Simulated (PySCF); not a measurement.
**SiH2 (SMILES [H][Si][H]) at SVWN5/SBKJC (core potential)**

Aim: the vertical ionisation energy of SiH2 at SVWN5/SBKJC (core potential), from 2 runs. The job is set up through a Python script.

The results are computed with PySCF 2.14.0.

9 further runs of the same task are left out: 9 set aside as unsound or not needed.

**Experimental background.**

Silylene is a bent molecule with a singlet ground state, in which silicon keeps a lone pair of largely s character and binds the two hydrogens mainly through its p orbitals, so that the H–Si–H angle lies close to a right angle. Reference works give this angle as 92.5° [1] and, for the effective r₀ structure, 92.1° [4]; the Si–H bond length is given as 0.1516 nm [1].

The compiled rotational constants of the ground vibrational level are A₀ = 8.096 cm⁻¹, B₀ = 7.021 cm⁻¹ and C₀ = 3.700 cm⁻¹ [4]. Zero-point motion lowers them slightly, by roughly 2% or less, from the constants of the static equilibrium geometry.

The lone pair also governs the lowest singlet excitation, Ã ¹B₁ ← X̃¹A₁, which promotes one of its electrons into the empty out-of-plane p orbital. Laser-induced fluorescence in silane or disilane plasmas uses excitation at 580 nm [5]. This wavelength pumps a single vibronic band, and is neither an absorption maximum nor a vertical excitation energy.

For the energy of forming the molecule from the elements, a reference work gives an enthalpy of 273 ± 2 kJ/mol for the singlet at 298 K [3]. Older compiled values are lower: kinetic work is quoted at 243, 248, 254 ± 5 and 256 ± 5 kJ/mol [1], and another compilation gives 245.2 ± 15 kJ/mol at 298 K [2]. Later work supports a value near 273 kJ/mol, which is therefore the one to set beside a calculation. The comparison requires the singlet state, since the triplet lies well above it. As compiled figures, these values suit a general check of structure and energetics better than a fine test of method.

Sources

[1] a printed reference work, on structures and heats of formation of silylenes
[2] a printed reference work, on heats of formation of free radicals
[3] a printed reference work, on enthalpies of formation of free radicals
[4] a printed reference work, on rotational constants and geometry of small molecules
[5] a printed reference work, on laser-induced fluorescence detection of plasma species

The runs below aren't set against these values.

### 1 The molecule

SiH2 has 3 atoms, charge 0, and is taken as a singlet. SMILES: `[H][Si][H]`. The coordinates come from a GFN2-xTB relaxation.

Bond lengths: Si1–H2 1.486 Å, Si1–H3 1.485 Å. Angles: H2–Si1–H3 97.1°.

### 2 A single-point energy at SVWN5/SBKJC (core potential)

The input, start.xyz:

```xyz
3

Si     0.005220    -0.008160    -0.655700
H      1.110230    -0.020010     0.337410
H     -1.115450     0.028170     0.318290
```

The input, input.py:

```python
# SiH2
from pyscf import gto, dft

molecule = gto.M(
    atom='start.xyz',
    max_memory=1860,
    verbose=3,
    basis='sbkjc',
    spin=0,
    ecp={'Si': 'sbkjc'},
)

mf = dft.RKS(molecule)
mf.xc = 'svwn'
mf.grids.level = 5
mf.conv_tol = 1e-10
mf.kernel()
if not mf.converged:
    mf = mf.newton().run(mf.mo_coeff, mf.mo_occ)

e_tot = mf.e_tot
print(f'total energy: {e_tot:.8f} hartree')
```

Run with:

```
$ OMP_NUM_THREADS=1 python input.py
```

Log:

```text
converged SCF energy = -4.90141221642741
total energy: -4.90141222 hartree
```

It took 0.78 s on 1 thread of Arm Neoverse V2, shared host; peak memory 0.13 GiB.

### 3 The doublet cation, same level

The input, input.xyz:

```xyz
3

Si     0.005220    -0.008160    -0.655700
H      1.110230    -0.020010     0.337410
H     -1.115450     0.028170     0.318290
```

The input, job.py:

```python
from pyscf import gto, dft

mol = gto.M(
    atom='input.xyz',
    verbose=4,
    ecp={'Si': 'sbkjc'},
    basis='sbkjc',
    charge=1,
    max_memory=1860,
    spin=1,
)

myscf = dft.UKS(mol, xc='svwn')
myscf.grids.level = 5
myscf.conv_tol = 1e-10
myscf.kernel()
if not myscf.converged:
    myscf = myscf.newton().run(myscf.mo_coeff, myscf.mo_occ)

e_tot = myscf.e_tot
print('E(%s) = %.9f' % ('SVWN5', e_tot))
```

Run with:

```
$ OMP_NUM_THREADS=1 python job.py
```

Log:

```text
PySCF version 2.14.0

[INPUT] num. atoms = 3
[INPUT] num. electrons = 5
[INPUT] charge = 1
[INPUT] spin (= nelec alpha-beta = 2S) = 1
[INPUT] symmetry False subgroup None
[INPUT] Mole.unit = angstrom
[INPUT] Symbol           X                Y                Z      unit          X                Y                Z       unit  Magmom
[INPUT]  1 Si     0.005220000000  -0.008160000000  -0.655700000000 AA    0.009864370370  -0.015420165176  -1.239093419877 Bohr   0.0
[INPUT]  2 H      1.110230000000  -0.020010000000   0.337410000000 AA    2.098030635276  -0.037813419753   0.637612491689 Bohr   0.0
[INPUT]  3 H     -1.115450000000   0.028170000000   0.318290000000 AA   -2.107895005646   0.053233584929   0.601480928188 Bohr   0.0

nuclear repulsion = 3.08755062536756
number of shells = 8
number of NR pGTOs = 22
number of NR cGTOs = 12
basis = sbkjc
ecp = {'Si': 'sbkjc'}

******** <class 'pyscf.dft.uks.UKS'> ********
method = UKS
initial guess = minao
damping factor = 0
level_shift factor = 0
DIIS = <class 'pyscf.scf.diis.CDIIS'>
diis_start_cycle = 1
diis_space = 8
diis_damp = 0
SCF conv_tol = 1e-10
SCF conv_tol_grad = None
SCF max_cycles = 50
direct_scf = True
direct_scf_tol = 1e-13
number electrons alpha = 3  beta = 2
XC library pyscf.dft.libxc version 7.0.0
    S. Lehtola, C. Steigemann, M. J.T. Oliveira, and M. A.L. Marques.,  SoftwareX 7, 1–5 (2018)
XC functionals = svwn
    P. A. M. Dirac.,  Math. Proc. Cambridge Philos. Soc. 26, 376 (1930)
    F. Bloch.,  Z. Phys. 57, 545 (1929)
    S. H. Vosko, L. Wilk, and M. Nusair.,  Can. J. Phys. 58, 1200 (1980)
radial grids:
    Treutler-Ahlrichs [JCP 102, 346 (1995); DOI:10.1063/1.469408] (M4) radial grids

becke partition: Becke, JCP 88, 2547 (1988); DOI:10.1063/1.454033
pruning grids: <function nwchem_prune>
grids dens level: 5
symmetrized grids: False
atomic radii adjust function: <function treutler_atomic_radii_adjust>
small_rho_cutoff = 0
Set gradient conv threshold to 1e-05
tot grids = 90632
init E= -4.52621572131391
[... the frontier-level lines of each cycle are left out ...]

cycle= 1 E= -4.50937143945724  delta_E= 0.0168  |g|= 0.218  |ddm|= 1.35
cycle= 2 E= -4.54115774209624  delta_E= -0.0318  |g|= 0.149  |ddm|= 0.777
cycle= 3 E= -4.56610822306975  delta_E= -0.025  |g|= 0.0239  |ddm|= 0.327
cycle= 4 E= -4.56676162219203  delta_E= -0.000653  |g|= 0.000367  |ddm|= 0.0404
cycle= 5 E= -4.56676183186319  delta_E= -2.1e-07  |g|= 6.17e-05  |ddm|= 0.00108
cycle= 6 E= -4.56676183709947  delta_E= -5.24e-09  |g|= 1.29e-05  |ddm|= 0.00017
cycle= 7 E= -4.56676183728841  delta_E= -1.89e-10  |g|= 4.57e-06  |ddm|= 3.47e-05
cycle= 8 E= -4.56676183731621  delta_E= -2.78e-11  |g|= 5.14e-07  |ddm|= 1.04e-05
Extra cycle  E= -4.56676183731663  delta_E= -4.16e-13  |g|= 2.3e-07  |ddm|= 1.53e-06
converged SCF energy = -4.56676183731663  <S^2> = 0.75049471  2S+1 = 2.0004947
E(SVWN5) = -4.566761837
```

Wall time 0.96 s (1 thread of Arm Neoverse V2, shared host); peak memory 0.13 GiB.

### 4 Summary of results

At SVWN5/SBKJC (core potential):

| quantity | value |
| --- | --- |
| singlet SiH2: total energy | -4.90141 Eh |
| singlet SiH2: dipole moment | 1.72 D |
| singlet SiH2: HOMO energy | -5.39 eV |
| singlet SiH2: LUMO energy | -4.24 eV |
| singlet SiH2: HOMO–LUMO gap | 1.15 eV |
| doublet cation: total energy | -4.56676 Eh |
| doublet cation: HOMO energy (highest over α and β) | -14.39 eV |
| doublet cation: LUMO energy (lowest over α and β) | -12.77 eV |
| doublet cation: ⟨S²⟩ | 0.750 |
| vertical ionisation energy (to the doublet cation) | 9.106 eV |

**Reading.** The vertical ionisation energy comes to 9.11 eV (210 kcal/mol). The negative HOMO energy of the first species, 5.39 eV, lies 3.72 eV below that difference. Mulliken charges (singlet SiH2) run from -0.07 on H2 to +0.14 on Si1.
